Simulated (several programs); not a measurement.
## What each method gives for BPO4 (I-4)

Measured values to be reproduced:
- volume: 10.45 Å³ an atom (from the lattice constants; a at 25 C; 298.15 K; a printed reference work on thermal expansion of cristobalite-type aluminium gallium boron phosphates)

A 6-atom cell of BPO4 started from a crystallographic database, relaxed with r2SCAN in the unnamed code, was computed with several methods. It is tetragonal, I-4 (No. 82); a = 4.352 Å, c = 6.658 Å in the conventional setting, 10.51 Å³ an atom. B is surrounded by 4 O at 1.46 Å; P is surrounded by 4 O at 1.53 Å; O is surrounded by 1 B at 1.46 Å and 1 P at 1.53 Å. Spin-unpolarised throughout.

```cif
data_structure
_symmetry_space_group_name_H-M 'I-4'
_symmetry_Int_Tables_number 82
_cell_length_a 4.3517
_cell_length_b 4.3517
_cell_length_c 6.6579
_cell_angle_alpha 90.000
_cell_angle_beta 90.000
_cell_angle_gamma 90.000
_cell_volume 126.08
loop_
_atom_site_label
_atom_site_type_symbol
_atom_site_symmetry_multiplicity
_atom_site_Wyckoff_symbol
_atom_site_fract_x
_atom_site_fract_y
_atom_site_fract_z
_atom_site_occupancy
B1 B 2 c 0.00000 0.50000 0.25000 1
P1 P 2 a 0.00000 0.00000 0.00000 1
O1 O 8 g 0.13877 0.25865 0.12687 1
```

Gaps and times are for a single point on this cell; volume and bulk modulus come from each method's own relaxation or energy curve at fixed shape, which is too stiff where a cell has free coordinates or axes. Times are rough, from shared hosts (AMD EPYC 7R13 Processor; Arm Neoverse V2; Intel Xeon Platinum 8259CL CPU @ 2.50GHz), and each method has its own mesh and cell size. A double dagger marks a value from a curve with shape and coordinates held. PM6 (MOPAC), PM7 (MOPAC), GFN1-xTB (tblite), GFN2-xTB (tblite) treat a cluster of cells at its zone centre, which samples few k points: where these miss a band edge, the gap comes out too large for that reason alone. Gaps from k meshes are read at a limited set of points (mesh, symmetry points, PBE's band edges), so each method's own least gap may be somewhat smaller. xTB and the PM methods were fitted mostly to molecules, and can miss a solid's gap by electronvolts. Minimal bases can be far off for gaps. Times of the plane-wave ladder aren't listed, since it ran on unlike processors and cards. GLLB-SC's gap includes the derivative discontinuity. d marks a direct gap, i an indirect one (no mark: not told apart), a dash a value that wasn't computed or didn't pass its checks.

```tsv
method	kind	gap (eV)	own volume (Å³/atom)	bulk modulus (GPa)	atoms computed	processor time
PBEsol	semilocal	–	10.66	–	6	–
light PBE (260 eV and a coarse mesh)	light plane-wave	7.41 i	–	–	6	1.5 s
GFN1-xTB (tblite)	tight binding	11.32	10.91‡	212‡	cluster	–
PM6 (MOPAC)	semi-empirical	11.67	–	–	cluster	–
PM7 (MOPAC)	semi-empirical	8.69	10.84‡	226‡	cluster	–
GFN2-xTB (tblite)	tight binding	9.72	10.70‡	199‡	cluster	–
PBE/SZV (CP2K)	small basis	7.90 i	–	–	6	–
PBE	semilocal	7.56 i	10.99	200‡	6	–
LDA	semilocal	7.33 i	10.26	–	6	–
PBE/DZVP (CP2K)	small basis	7.85 i	10.88‡	196‡	6	–
r2SCAN	semilocal	8.26 i	10.51	225‡	6	–
GLLB-SC (GPAW)	model potential	11.43	–	–	6	–
HSE06	hybrid	9.52 i	–	–	6	–
PBE0	hybrid	10.29 i	–	–	6	–
DDH-PBE0	hybrid	11.74 i	–	–	6	–
r2SCANh	hybrid	9.23 i	–	–	6	–
```

Against HSE06 (9.52 eV) and with closed or daggered gaps left aside, the nearest gap at the points sampled is that of GFN2-xTB (tblite) (+0.20 eV) and the farthest that of DDH-PBE0 (+2.22 eV). HSE06 is only a yardstick of convenience: for gaps this wide it usually falls short of measured ones, so a larger value can be the better one.

Volumes against r2SCAN's: PBEsol +1.4 %, PBE +4.6 %, LDA -2.3 %.

Comparison with experiment:
- Volume, measured 10.45 Å³ an atom: PBEsol +2.0 %, PBE +5.2 %, LDA -1.8 %, r2SCAN +0.6 %.
The calculations are for a static lattice; samples hold vibrations, temperature and, in optical gaps, excitons. A measured value is shown where most reports agree with it, and only for the quantities listed.
